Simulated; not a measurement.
# C₂H₂O₂: up Jacob's ladder to CCSD(T)

Aim: compute C₂H₂O₂ with functionals from several rungs and with coupled cluster, and see how far each lands from CCSD(T) at the basis-set limit for the atomisation energy.

Program: an electronic-structure code, Gaussian basis. Level of theory: functionals in def2-TZVPP, the program's frozen cores in correlated methods. These are calculated values, not measurements.

Levels to be run: LDA (SPW92), PBE-D4, revPBE-D4, BLYP-D4, r2SCAN-D4, B97M-V, PBE0-D4, B3LYP-D4, r2SCANh-D4, r2SCAN0-D4, HSE06-D4, BHLYP-D4, CAM-B3LYP-D4, LC-ωPBE, ωB97X-V, ωB97M-V, B2PLYP, PBE-QIDH; CCSD(T)/def2-SVP; CCSD(T)/def2-TZVPP; MP2/def2-QZVPP; extrapolation to the limit; RPA on PBE.

**1. The geometry**

An earlier PBE0-D4 in a triple-zeta def2 set relaxation fixed the geometry.

SMILES `O=CC=O`, 6 atoms, charge 0, spin multiplicity 1.

Atoms are counted from 1 here; the program's logs count them from 0.

Bond lengths: O1–C2 1.197 Å, C2–C3 1.519 Å, C2–H5 1.108 Å, C3–O4 1.197 Å, C3–H6 1.108 Å. Angles: O1–C2–C3 121.5°, O1–C2–H5 123.7°, C3–C2–H5 114.8°, C2–C3–O4 121.5°, C2–C3–H6 114.8°, O4–C3–H6 123.7°.

**2. LDA**

This LDA is Slater exchange with PW92 correlation.

in.yaml

```yaml
crystal:
  periodic: [false, false, false]
  atoms:
    - {symbol: O, position_ang: [1.144118, -0.304607, -1.265017]}
    - {symbol: C, position_ang: [0.530268, 0.319550, -0.448055]}
    - {symbol: C, position_ang: [-0.516420, -0.340832, 0.432481]}
    - {symbol: O, position_ang: [-1.130045, 0.283232, 1.249680]}
    - {symbol: H, position_ang: [0.670863, 1.404139, -0.269727]}
    - {symbol: H, position_ang: [-0.656785, -1.425483, 0.254337]}
basis:
  gaussian: {orbitals: def2-TZVPP}
hamiltonian: {xc: lda}
output: {orbitals: {seedname: orbitals}}
```

Run with:

```
dft run in.yaml --threads 2 --pin off --events-out ev --progress --plain --max-ram 4352MiB
```

Further steps of the session: PBE-D4 (GGA); revPBE-D4 (GGA); BLYP-D4 (GGA); r2SCAN-D4 (meta-GGA); B97M-V (meta-GGA); PBE0-D4 (hybrid); B3LYP-D4 (hybrid); r2SCANh-D4 (hybrid); r2SCAN0-D4 (hybrid); HSE06-D4 (hybrid); BHLYP-D4 (hybrid); CAM-B3LYP-D4 (range-separated); LC-ωPBE (range-separated); ωB97X-V (range-separated); ωB97M-V (range-separated); B2PLYP (double hybrid); PBE-QIDH (double hybrid); CCSD(T) in def2-SVP; CCSD(T) in def2-TZVPP; MP2 in def2-QZVPP; RPA on PBE orbitals.

Before running them: what should the planned runs give, taken together? Wanted: atomisation energy, CCSD(T)/CBS; farthest beyond LDA; mean size of error, GGA; mean size of error, meta-GGA; mean size of error, hybrid; mean size of error, range-separated; mean size of error, double hybrid; gap, smallest and largest; T1 diagnostic.

As calculated:

| quantity | value |
| --- | --- |
| atomisation energy, CCSD(T)/CBS | 632.6 kcal/mol |
| functionals within 3.2 kcal/mol (0.5 %) | B97M-V, B3LYP-D4, CAM-B3LYP-D4, LC-ωPBE, ωB97X-V, ωB97M-V |
| farthest beyond LDA | BHLYP-D4 (-36.7 kcal/mol) |
| mean size of error, GGA | 18.0 kcal/mol |
| mean size of error, meta-GGA | 2.1 kcal/mol |
| mean size of error, hybrid | 11.7 kcal/mol |
| mean size of error, range-separated | 2.3 kcal/mol |
| mean size of error, double hybrid | 4.6 kcal/mol |
| gap, smallest and largest | 1.83 eV (LDA (SPW92)), 9.96 eV (LC-ωPBE) |
| T1 diagnostic | 0.0159 |
| triples share of the correlation energy | 4.3 % |

In words: The LDA atomisation energy is off by 120.0 kcal/mol (19 %): it overbinds. PBE-D4 misses by +32.1 kcal/mol. Double hybrids carry the basis error of their MP2 part in triple zeta, and no dispersion term here, so their miss is partly the set-up's. The rungs meta-GGA, range-separated miss on average by less than the doubt on the reference (3.2 kcal/mol), so they tie; GGA functionals have the largest mean beyond LDA (18.0 kcal/mol). The reference freezes the cores and leaves out relativity and excitations past (T), so misses under about 3.2 kcal/mol can't be ranked. Hartree-Fock recovers 67 % of the binding; the rest is correlation. CCSD(T) in def2-SVP is off by -28.4 kcal/mol, so the small basis spoils what the method gains. The gap grows from 1.8 to 10.0 eV across the functionals, mostly with the share of exact exchange. Against the measured enthalpy of formation, CCSD(T)/CBS is off by +1.8 kcal/mol and PBE-D4 by -30.3 kcal/mol. Left out at every level are anharmonicity, which would lower the calculated values a little, and the spin-orbit lowering of the O, C atoms, which would raise them a little; core-valence correlation, missing in the reference, would lower it. The restricted reference is unstable towards a spin-broken one.

**Sources of the measured values.**

The structural and thermochemical values given here for gaseous glyoxal are compiled in reference works.

Electron diffraction combined with ultraviolet spectroscopic data gives $r_g$ bond lengths of $1.526 \pm 0.003$ Å for C–C, $1.212 \pm 0.002$ Å for C=O and $1.132 \pm 0.008$ Å for C–H [1]. The accompanying angles are $121.2 \pm 0.2^\circ$ for C–C=O and $112.2 \pm 1.7^\circ$ for H–C–C [1].

Ultraviolet spectroscopy gives a C–H length $r_0$ of $1.109 \pm 0.008$ Å in the ground state $X\,^1A_g$ and $1.115 \pm 0.01$ Å in the excited state $A\,^1A_u$ [1]. The two states thus agree within their uncertainties. The ground-state $r_0$ is 0.023 Å shorter than $r_g$, and the different definitions probably account for much of this: $r_g$ is a thermal average of the internuclear distance, whereas $r_0$ is an effective length derived from ground-state rotational constants. Anharmonic stretching makes the C–H $r_g$ longer than the equilibrium distance by roughly 0.02 Å.

The standard enthalpy of formation of the gas from the elements is $-212$ kJ/mol [2]. A comparison with electronic energies requires thermal terms and the zero-point energy, which is roughly 90 kJ/mol for the molecule and is partly offset by that of the elements.

Sources

[1] a printed reference work, on structures of free polyatomic molecules
[2] a printed reference work, on standard thermodynamic properties of inorganic and organic substances

From Active Thermochemical Tables 1.112, for the gas of C2H2O2 at 298.15 K: enthalpy of formation -212.41 ± 0.59 kJ/mol.

One of the runs behind this, the MP2/def2-QZVPP single point (6 atoms in its input), took 9.5 s of wall time on 2 threads of Arm Neoverse V1. The host was shared with other jobs. The program was a development build.
